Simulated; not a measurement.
# C on an As site in GaAs

What does a C on an As site cost in GaAs, and how do its neighbours move? It is set in a cell of 54 host atoms, in the charges 0, -1.

Computed with an electronic-structure code (DFT LDA, scalar-relativistic, plane waves, PAW, unless a step's input says otherwise).

**The experiment to reproduce.**

A printed reference work, textbook reports, for a bulk crystal of GaAs at 298 K: lattice constant a 5.65325 ± 0.00002 Å.

The results are compared with them further down.

**1. The starting structure**

It takes space group F-43m (No. 216, cubic). Conventional cell: a = 5.750 Å, b = 5.750 Å, c = 5.750 Å, α = 90.00°, β = 90.00°, γ = 90.00°. Ga (site symmetry -43m) is surrounded by 4 As at 2.49 Å. Around As (site symmetry -43m) lie 4 Ga at 2.49 Å.

Structure file:

```cif
data_structure
_symmetry_space_group_name_H-M 'P 1'
_symmetry_Int_Tables_number 1
_cell_length_a 4.0660
_cell_length_b 4.0660
_cell_length_c 4.0660
_cell_angle_alpha 60.000
_cell_angle_beta 60.000
_cell_angle_gamma 60.000
_cell_volume 47.53
loop_
_atom_site_label
_atom_site_type_symbol
_atom_site_fract_x
_atom_site_fract_y
_atom_site_fract_z
_atom_site_occupancy
Ga1 Ga 0.00000 0.00000 0.00000 1
As1 As 0.75000 0.75000 0.75000 1
```

Source of the structure: the Materials Project (structure only).

**2. Probe: one point at the start**

File input.yaml:

```yaml
crystal:
  lattice:
    - [0.0, 2.87509105, 2.87509105]
    - [2.87509105, 0.0, 2.87509105]
    - [2.87509105, 2.87509105, 0.0]
  atoms:
    - { symbol: Ga, position: [0.0, 0.0, 0.0] }
    - { symbol: As, position: [0.75, 0.75, 0.75] }
basis:
  ecutwfc: 420
kpoints:
  mp_grid: { grid: [6, 6, 6] }
hamiltonian:
  xc: lda
scf:
  occupations: { method: gaussian, width: 0.1 }
output:
  forces: true
  stress: true
  eigenvalues: true
```

Command:

```bash
$ dft run input.yaml --threads 8 --pin off --max-ram 20480MiB --backend cpu --events-out ev --progress --plain --runs-dir out
```

Log, shortened:

```text
[...]
SCF converged after 6 iterations
Free energy (F): -8481.213051 eV
[...]
E sigma→0 (E₀):  -8481.212671 eV
Entropy (-TS):   -0.000761 eV (-0.381 meV/atom)
Fermi energy:    7.242201 eV
[...]
--- Forces (eV/Å), atoms counted from 1 ---
  atom   1  Ga    -0.00000000     0.00000000     0.00000000
  atom   2  As     0.00000000    -0.00000000    -0.00000000
[...]
--- Stress (GPa, compression-positive) ---
       -4.667359       0.000000       0.000000
       -0.000000      -4.667359       0.000000
       -0.000000       0.000000      -4.667359
  P = ⅓ Tr σ = -4.6674 GPa (-46.674 kbar)
--- Band table (eV; the first three rows and the last of 16) ---
  k-point 0: bands = ["-28.0251", "-28.0251", "-28.0251", "-28.0168", "-28.0168", "-7.6140", "-7.6140", "-7.6140", "-7.5477", "-7.5477", "-5.2243", "7.1205", "7.2090", "7.2090", "7.2090", "10.8719", "10.8719", "10.8719"]
[...]
```

Run time: 1.2 s. Hardware: 8 threads of Intel Xeon at 2.50GHz (Skylake/Cascade Lake), shared host; peak memory 0.39 GiB.

From the probe: pressure -4.7 GPa, largest force 0.00 eV/Å, gap on this mesh none (metal). The gap decides the next run's mesh: 12×12×12 points.

**3. Relaxing cell and atoms**

input.yaml: that of step 2 with these lines changed.

```diff
@@ -11,3 +11,3 @@
 kpoints:
-  mp_grid: { grid: [6, 6, 6] }
+  mp_grid: { grid: [12, 12, 12] }
 hamiltonian:
@@ -20 +20,6 @@
   eigenvalues: true
+relax:
+  adjacent_minimum: "off"
+  f_tol: 0.005
+  max_steps: 80
+  cell: { stress_tol: 0.05 }
```

Command:

```bash
$ dft run input.yaml --threads 8 --pin off --max-ram 20480MiB --backend cpu --events-out ev --progress --plain --runs-dir out
```

Log:

```text
Warning: RAYON_NUM_THREADS=8 ignored (pool sized by the plan → 8); use --threads N
Engine: dft, x86_64-unknown-linux-gnu
Pseudopotentials: kind: paw
Pseudopotential: Ga, paw, valence charge 13, recommended cutoff 420 eV (normal), Ga.paw
Pseudopotential: As, paw, valence charge 15, recommended cutoff 420 eV (normal), As.paw
Functional definition: SPW92
  exchange = slater_x
  correlation = pw_c
Crystal: 2 atoms, lattice volume = 47.532 Å³
Basis set: ecut = 420 eV, 941 PW (Γ)
Bands: 18, of which v1, the nominal top of the filled ones, is band 14 counted from 1 (13 counted from 0)
Symmetry: 24 space group operations
Space group: F-43m (ITA 216), of the structure as read, at distance tolerance 3.6e-5 Å
k-points: 72 of 1728 (time reversal used)
Non-local potential: Ga, projectors of the file, l = 0: 2, l = 1: 2, l = 2: 3, l = 3: 1
Non-local potential: As, projectors of the file, l = 0: 2, l = 1: 2, l = 2: 3, l = 3: 1
PAW form: soft (Blöchl's): semilocal exchange-correlation on the pseudo side does not see the compensation charge
PAW frozen core: Ga, regenerated for the run's functional, and the local potential with it (the file was generated under x = pbe(κ = 0.804, μ = 0.2195149727645171), c = pbe(β = 0.06672455060314922))
PAW frozen core: As, regenerated for the run's functional, and the local potential with it (the file was generated under x = pbe(κ = 0.804, μ = 0.2195149727645171), c = pbe(β = 0.06672455060314922))
PAW one-centre angular grid: Ga, 590 points (default); XC on 64 Gauss nodes
PAW one-centre angular grid: As, 590 points (default); XC on 64 Gauss nodes
Initial density: superposition of atomic densities (neutral atoms: chi_scale 0, normalization atom), corrected by the library's trained network
Initial wavefunctions: pseudopotential atomic-orbital guess
Functional: x = slater, c = lda
SCF iter   1: F=—  HF=-8481.243874 eV  |F-HF|=—  |Δ(HF+E_count)|=         —  Δρ=5.30e-3  dr2=9.72e-3  ethr=1.77e-3  ⟨swp⟩=5.3  Hψ=6030  notcnv=0
preconditioner: auto → none  [insulator: Δε(μ)=0.676 eV  Ē_g=15.226 eV  σ=0.100 eV  W_gap=0.77  n_scr=14 (ndim 8)  ℏωp=22.9 eV  f_vac=0.105  D(μ)=0.03/eV (n_scr^D=0)  ε∞_Penn≈3.3]
SCF iter   2: F=—  HF=-8481.240563 eV  |F-HF|=—  |Δ(HF+E_count)|=   3.31e-3  Δρ=2.58e-3  dr2=1.31e-3  ethr=3.47e-5  ⟨swp⟩=2.2  Hψ=2557  notcnv=0
SCF iter   3: F=—  HF=-8481.240445 eV  |F-HF|=—  |Δ(HF+E_count)|=   1.18e-4  Δρ=8.04e-4  dr2=2.37e-4  ethr=4.69e-6  ⟨swp⟩=2.0  Hψ=1930  notcnv=0
SCF iter   4: F=—  HF=-8481.240372 eV  |F-HF|=—  |Δ(HF+E_count)|=   7.32e-5  Δρ=2.70e-4  dr2=1.53e-5  ethr=8.46e-7  ⟨swp⟩=2.0  Hψ=1943  notcnv=0
SCF iter   5: F=—  HF=-8481.240371 eV  |F-HF|=—  |Δ(HF+E_count)|=   1.37e-6  Δρ=2.01e-5  dr2=1.04e-7  ethr=5.46e-8  ⟨swp⟩=2.0  Hψ=1798  notcnv=0
SCF iter   6: F=-8481.240371 eV  HF=-8481.240371 eV  |F-HF|=2.54e-8  |Δ(HF+E_count)|=   4.36e-9  Δρ=7.24e-6  dr2=1.32e-8  ethr=3.57e-10  ⟨swp⟩=5.0  Hψ=5827  notcnv=0
SCF 1 converged in 6 iterations: F = -8481.240371 eV  dr2 = 1.32e-8
relax step   1: F+E_penalty+E_count = -8481.24037065 eV  Δ(F+E_penalty+E_count) = +0.000e0 eV  max|allowed force component| = 9.252e-17 eV/Å  Δτ_max = 0.0000 Å  P = -4.782 GPa  Ω = 47.532 Å³  (6 SCF iters, dr2 threshold 1.00e-7 eV, accepted)
[... 13 lines left out ...]
relax step   2: F+E_penalty+E_count = -8481.29692325 eV  Δ(F+E_penalty+E_count) = -5.655e-2 eV  max|allowed force component| = 3.032e-17 eV/Å  Δτ_max = 0.0000 Å  P = -0.765 GPa  Ω = 44.449 Å³  energy of the carried Pulay correction = +5.232e-4 eV  (6 SCF iters, dr2 threshold 2.00e-7 eV, accepted)
[... 17 lines left out ...]
relax step   4: F+E_penalty+E_count = -8481.29813170 eV  Δ(F+E_penalty+E_count) = -1.650e-5 eV  max|allowed force component| = 2.902e-17 eV/Å  Δτ_max = 0.0000 Å  P = -0.003 GPa  Ω = 43.984 Å³  energy of the carried Pulay correction = +6.052e-4 eV  (3 SCF iters, dr2 threshold 4.14e-8 eV, accepted)
[... 10 lines left out ...]
relax step   5: F+E_penalty+E_count = -8481.29756328 eV  Δ(F+E_penalty+E_count) = +5.684e-4 eV  max|allowed force component| = 3.336e-17 eV/Å  Δτ_max = 0.0000 Å  P = -0.006 GPa  Ω = 43.984 Å³  stress off target by 5.66e-3 GPa  SCF on the basis re-selected at this cell (its energy is not comparable with the rows above)  (6 SCF iters)
[... 1 line left out ...]
SCF converged after 6 iterations
Free energy (F): -8481.297563 eV
Harris-Foulkes:  -8481.297563 eV  (|F-HF|=0.00e0)
Internal energy: -8481.297563 eV  (E = F + TS)
E sigma→0 (E₀):  -8481.297563 eV
Entropy (-TS):   -0.000000 eV (-0.000 meV/atom)
Fermi energy:    8.491611 eV
--- Per-component energies (eV) ---
  E_band       = -315.035910
  E_kinetic    = 220.937662
  E_local      = -3887.743076  (includes V_loc(G=0)·N_el)
  E_nonlocal   = -238.592239
  E_hartree    = 1958.217713
  E_xc         = -148.328585
  E_vxc        = -138.914597  (∫ρ·V_xc dr)
  E_paw        = -3666.630249  (= ΣΔE_a)
  E_vpaw       = -187.158934  (= ΣTr[D̂ρ^β])
  E_aug_tail   = -0.000107  (compensation charges beyond the density's cutoff)
  E_ewald      = -2722.962392
  E_core_change = 3.803710  (= ΣΔE_core)
  E_smearing   = -0.000000  (= −TS)
  E_closure    = -0.000000  (closes the sum)
  Σ components = -8481.297563   (vs F -8481.297563, Δ=0.00e0)
--- Forces (eV/Å), atoms counted from 1 ---
  atom   1  Ga    -0.00000000    -0.00000000     0.00000000
  atom   2  As     0.00000000     0.00000000    -0.00000000
  max |Σ_I F_I| component: 6.28e-17 eV/Å
--- Stress (GPa, compression-positive) ---
       -0.005658       0.000000       0.000000
        0.000000      -0.005658       0.000000
        0.000000       0.000000      -0.005658
  P = ⅓ Tr σ = -0.0057 GPa (-0.057 kbar)
--- Band table (eV; the first three rows and the last of 72) ---
  k-point 0: bands = ["-27.0886", "-27.0886", "-27.0886", "-27.0775", "-27.0775", "-6.7099", "-6.7099", "-6.7099", "-6.6250", "-6.6250", "-4.7399", "8.2379", "8.2379", "8.2379", "8.7242", "11.9334", "11.9334", "11.9334"]
  k-point 1: bands = ["-27.0886", "-27.0885", "-27.0885", "-27.0775", "-27.0775", "-6.7170", "-6.7081", "-6.7081", "-6.6252", "-6.6252", "-4.6549", "6.9846", "8.1186", "8.1186", "9.5834", "12.0872", "12.1085", "12.1085"]
  k-point 2: bands = ["-27.0885", "-27.0883", "-27.0883", "-27.0775", "-27.0775", "-6.7353", "-6.7034", "-6.7034", "-6.6253", "-6.6253", "-4.4074", "5.4494", "7.8399", "7.8399", "9.8334", "12.4977", "12.4977", "12.8979"]
  k-point 71: bands = ["-27.0883", "-27.0879", "-27.0866", "-27.0777", "-27.0768", "-6.8182", "-6.6758", "-6.6621", "-6.6368", "-6.6214", "-2.0660", "1.4370", "4.5555", "4.7462", "12.8914", "12.8993", "13.6262", "14.2068"]
--- Relaxed structure (4 steps of the walk, 4 accepted, 1 SCFs on fresh bases) ---
  F+E_penalty+E_count = -8481.29756328 eV   max|allowed force component| = 3.336e-17 eV/Å   (the final SCF, on the basis selected at the relaxed cell)
  cell:  # Å, volume = 43.9836 Å³
    - [1.1719355675659856e-33, 2.8016907855170685, 2.8016907855170685]
    - [2.8016907855170685, 8.458317574606678e-33, 2.8016907855170685]
    - [2.8016907855170685, 2.8016907855170685, 5.4520480751982814e-33]
  atoms:
    - { symbol: Ga, position: [6.642852330481878e-34, -6.419563176516101e-34, -7.31271979237921e-34] }
    - { symbol: As, position: [0.75, 0.75, 0.75] }
```

Wall time 15 s (8 threads of Intel Xeon at 2.50GHz (Skylake/Cascade Lake), shared host); peak memory 0.51 GiB.

Relaxation path:

| step | E - E(step 1) (eV/cell) | largest force component (eV/Å) | pressure (GPa) | volume (Å³) |
| --- | --- | --- | --- | --- |
| 1 | 0.0000 | 0.0000 | -4.78 | 47.53 |
| 2 | -0.0566 | 0.0000 | -0.77 | 44.45 |
| 3 | -0.0577 | 0.0000 | 0.13 | 43.91 |
| 4 | -0.0578 | 0.0000 | 0.00 | 43.98 |
| 5 | -0.0572 | 0.0000 | -0.01 | 43.98 |

Step 1 is the start. Step 5 repeats the geometry before it on a plane-wave basis chosen anew for that cell, so its energy need not be comparable with the rows above.

Lengths and angles in the start's conventional setting:

|  | before | after | change |
| --- | --- | --- | --- |
| a (Å) | 5.750 | 5.603 | -2.6 % |
| b (Å) | 5.750 | 5.603 | -2.6 % |
| c (Å) | 5.750 | 5.603 | -2.6 % |
| volume (Å³/atom) | 23.77 | 21.99 | -7.5 % |
| shortest distance (Å) | 2.490 | 2.426 | -2.6 % |
| space group (0.01 Å) | F-43m | F-43m | same |

The run keeps the 24 symmetry operations of the start, so it could not have lowered the symmetry.

**4. Changing settings: occupations.method tetrahedron, dr2_threshold 1.0e-06, width left out**

File input.yaml:

```yaml
crystal:
  lattice:
    - [0.0, 2.8016907855, 2.8016907855]
    - [2.8016907855, 0.0, 2.8016907855]
    - [2.8016907855, 2.8016907855, 0.0]
  atoms:
    - { symbol: Ga, position: [0.0, 0.0, 0.0] }
    - { symbol: As, position: [0.75, 0.75, 0.75] }
basis:
  ecutwfc: 420
kpoints:
  mp_grid: { grid: [12, 12, 12] }
hamiltonian:
  xc: lda
scf:
  occupations: { method: tetrahedron }
  convergence: { dr2_threshold: 1.0e-06 }
output:
  forces: true
  eigenvalues: true
  stress: true
```

Command:

```bash
$ dft run input.yaml --threads 8 --pin off --max-ram 20480MiB --backend cpu --events-out ev --progress --plain --runs-dir out
```

Log, shortened:

```text
Warning: output.forces, output.stress, relax.cell or npt_langevin: where a Kohn–Sham band that disperses or a degenerate level is filled in part under the method tetrahedron, the forces or the stress that this run publishes need not agree with its energy (scf.occupations.method in the [...]
Warning: scf.convergence.dr2_threshold = 1e-6 eV is looser than this run's default, which is 1e-7 eV or tighter. The error in the forces grows as the threshold's square root, so leave the key out unless less accurate forces are enough
Warning: output.stress: scf.convergence.dr2_threshold = 1e-6 eV is looser than the 2e-10 eV advised for a printed stress (1e-10 eV for each atom of the cell: 2). What an SCF threshold leaves in a stress goes as its square root, and in the free energy as the threshold itself, and one [...]
Warning: RAYON_NUM_THREADS=8 ignored (pool sized by the plan → 8); use --threads N
[...]
Stability not checked: this state was not tested for a lower state beside it, because cold or Methfessel-Paxton smearing, or corrected tetrahedra, fill the levels in a way that the test cannot read (fill_not_monotonic; see scf.lower_state_search)
Free energy (F): -8481.297563 eV
[...]
E sigma→0 (E₀):  -8481.297563 eV
Fermi energy:    8.238083 eV
[...]
--- Forces (eV/Å), atoms counted from 1 ---
  atom   1  Ga    -0.00000000    -0.00000000     0.00000000
  atom   2  As     0.00000000    -0.00000000    -0.00000000
[...]
--- Stress (GPa, compression-positive) ---
       -0.005677      -0.000000      -0.000000
        0.000000      -0.005677       0.000000
        0.000000       0.000000      -0.005677
  P = ⅓ Tr σ = -0.0057 GPa (-0.057 kbar)
--- Band table (eV; the first three rows and the last of 72) ---
  k-point 0: bands = ["-27.0885", "-27.0885", "-27.0885", "-27.0775", "-27.0775", "-6.7097", "-6.7097", "-6.7097", "-6.6249", "-6.6249", "-4.7397", "8.2381", "8.2381", "8.2381", "8.7244", "11.9335", "11.9335", "11.9335"]
[...]
```

It took 2.3 s on 8 threads of Intel Xeon at 2.50GHz (Skylake/Cascade Lake), shared host; peak memory 0.45 GiB.

| run | ending | energy change | pressure (GPa) | gap (eV) | force (eV/Å) | cycles | time |
| --- | --- | --- | --- | --- | --- | --- | --- |
| step 3 | converged | 0 | 0.0 | 0.49 | 0.00 | - | 15 s |
| variant | converged | 0.0 meV/atom (σ→0) | 0.0 | 0.49 | 0.00 | 5 | 2.3 s |

Changing the smearing and convergence setting hardly moves the energy: 0.0 meV/atom.

**5. Relaxation repeated from the new cell**

input.yaml: that of step 3 with these lines changed.

```diff
@@ -2,5 +2,5 @@
   lattice:
-    - [0.0, 2.87509105, 2.87509105]
-    - [2.87509105, 0.0, 2.87509105]
-    - [2.87509105, 2.87509105, 0.0]
+    - [0.0, 2.8016907855, 2.8016907855]
+    - [2.8016907855, 0.0, 2.8016907855]
+    - [2.8016907855, 2.8016907855, 0.0]
   atoms:
@@ -15,3 +15,3 @@
 scf:
-  occupations: { method: gaussian, width: 0.1 }
+  occupations: { method: gaussian, width: 0.02 }
 output:
```

Command:

```bash
$ dft run input.yaml --threads 8 --pin off --max-ram 20480MiB --backend cpu --events-out ev --progress --plain --runs-dir out
```

Log, shortened:

```text
Warning: RAYON_NUM_THREADS=8 ignored (pool sized by the plan → 8); use --threads N
[...]
[... 4 set-up lines as earlier in the session ...]
[...]
Crystal: 2 atoms, lattice volume = 43.984 Å³
Basis set: ecut = 420 eV, 869 PW (Γ)
[...]
--- Relaxed structure (1 steps of the walk, 1 accepted, 1 SCFs on fresh bases) ---
  F+E_penalty+E_count = -8481.29756326 eV   max|allowed force component| = 1.226e-16 eV/Å   (the final SCF, on the basis selected at the relaxed cell)
  cell:  # Å, volume = 43.9836 Å³
    - [0.0, 2.8016907855, 2.8016907855]
    - [2.8016907855, 0.0, 2.8016907855]
    - [2.8016907855, 2.8016907855, 0.0]
  atoms:
    - { symbol: Ga, position: [0.0, 0.0, 0.0] }
    - { symbol: As, position: [0.75, 0.75, 0.75] }
```

Wall time 5 s (8 threads of Intel Xeon at 2.50GHz (Skylake/Cascade Lake), shared host); peak memory 0.48 GiB.

The steps of the relaxation:

```csv
step,energy from step 1 (eV/cell),largest force component (eV/Å),pressure (GPa),volume (Å³)
1,0.0000,0.0000,-0.01,43.98
2,0.0000,0.0000,-0.01,43.98
```

Step 1 is the start. Step 2 repeats the geometry before it on a plane-wave basis chosen anew for that cell, so its energy need not be comparable with the rows above.

Lengths and angles in the start's conventional setting:

|  | before | after | change |
| --- | --- | --- | --- |
| a (Å) | 5.603 | 5.603 | 0.0 % |
| b (Å) | 5.603 | 5.603 | 0.0 % |
| c (Å) | 5.603 | 5.603 | 0.0 % |
| volume (Å³/atom) | 21.99 | 21.99 | 0.0 % |
| shortest distance (Å) | 2.426 | 2.426 | 0.0 % |
| space group (0.01 Å) | F-43m | F-43m | same |

Forces and stress were held to the start's 24 operations: a distortion of lower symmetry was not tested.

**6. Variant: n_extra_bands 1**

input.yaml: that of step 5 with these lines changed.

```diff
@@ -16,10 +16,6 @@
   occupations: { method: gaussian, width: 0.02 }
+  n_extra_bands: 1
 output:
   forces: true
+  eigenvalues: true
   stress: true
-  eigenvalues: true
-relax:
-  adjacent_minimum: "off"
-  f_tol: 0.005
-  max_steps: 80
-  cell: { stress_tol: 0.05 }
```

Command:

```bash
$ dft run input.yaml --threads 8 --pin off --max-ram 20480MiB --backend cpu --events-out ev --progress --plain --runs-dir out
```

Log, shortened:

```text
Warning: RAYON_NUM_THREADS=8 ignored (pool sized by the plan → 8); use --threads N
scf.n_extra_bands = 1 over 14 filled bands (N_el = 28.0): the run solves 15 bands
[...]
[... 4 set-up lines as earlier in the session ...]
[...]
Crystal: 2 atoms, lattice volume = 43.984 Å³
[...]
  atom   2  As     0.00000000     0.00000000    -0.00000000
[...]
--- Stress (GPa, compression-positive) ---
       -0.005676      -0.000000      -0.000000
       -0.000000      -0.005676       0.000000
       -0.000000       0.000000      -0.005676
  P = ⅓ Tr σ = -0.0057 GPa (-0.057 kbar)
--- Band table (eV; the first three rows and the last of 72) ---
  k-point 0: bands = ["-27.0883", "-27.0883", "-27.0883", "-27.0772", "-27.0772", "-6.7096", "-6.7096", "-6.7096", "-6.6248", "-6.6248", "-4.7398", "8.2380", "8.2380", "8.2380", "8.7243"]
[...]
```

It took 2.6 s on 8 threads of Intel Xeon at 2.50GHz (Skylake/Cascade Lake), shared host; peak memory 0.45 GiB.

| run | ending | energy change | pressure (GPa) | gap (eV) | force (eV/Å) | cycles | time |
| --- | --- | --- | --- | --- | --- | --- | --- |
| step 5 | converged | 0 | 0.0 | 0.49 | 0.00 | - | 5 s |
| variant | converged | 0.0 meV/atom | 0.0 | 0.49 | 0.00 | 6 | 2.6 s |

Same state: the changed band count leaves the energy within 0.5 meV/atom.

**7. Seeking the band edges of the host**

input.yaml: that of step 5 with these lines changed.

```diff
@@ -10,4 +10,6 @@
   ecutwfc: 420
+  xc_grid: 2
 kpoints:
   mp_grid: { grid: [12, 12, 12] }
+  band_path: { path: [VBM, CBM], npoints: 2 }
 hamiltonian:
@@ -20,6 +22 @@
   eigenvalues: true
-relax:
-  adjacent_minimum: "off"
-  f_tol: 0.005
-  max_steps: 80
-  cell: { stress_tol: 0.05 }
```

Command:

```bash
$ dft run input.yaml --threads 8 --pin off --max-ram 20480MiB --backend cpu --events-out ev --progress --plain --runs-dir out
```

Log, shortened:

```text
Warning: RAYON_NUM_THREADS=8 ignored (pool sized by the plan → 8); use --threads N
[...]
[... 4 set-up lines as earlier in the session ...]
[...]
Crystal: 2 atoms, lattice volume = 43.984 Å³
[...]
  atom   2  As     0.00000000     0.00000000    -0.00000000
[...]
--- Stress (GPa, compression-positive) ---
       -0.005717       0.000000      -0.000000
        0.000000      -0.005717       0.000000
       -0.000000       0.000000      -0.005717
  P = ⅓ Tr σ = -0.0057 GPa (-0.057 kbar)
--- Band table (eV; the first three rows and the last of 72) ---
  k-point 0: bands = ["-27.0885", "-27.0885", "-27.0885", "-27.0775", "-27.0775", "-6.7097", "-6.7097", "-6.7097", "-6.6249", "-6.6249", "-4.7399", "8.2379", "8.2379", "8.2379", "8.7242", "11.9334", "11.9334", "11.9334"]
[...]
```

It took 5.1 s on 8 threads of Intel Xeon at 2.50GHz (Skylake/Cascade Lake), shared host; peak memory 0.46 GiB.

bands.tsv puts the valence top at k = (0.000, 0.000, 0.000) and the conduction bottom at (0.000, 0.000, 0.000) (fractions of the reciprocal vectors), 0.486 eV apart.

(Part 1 of 3 ends here.)
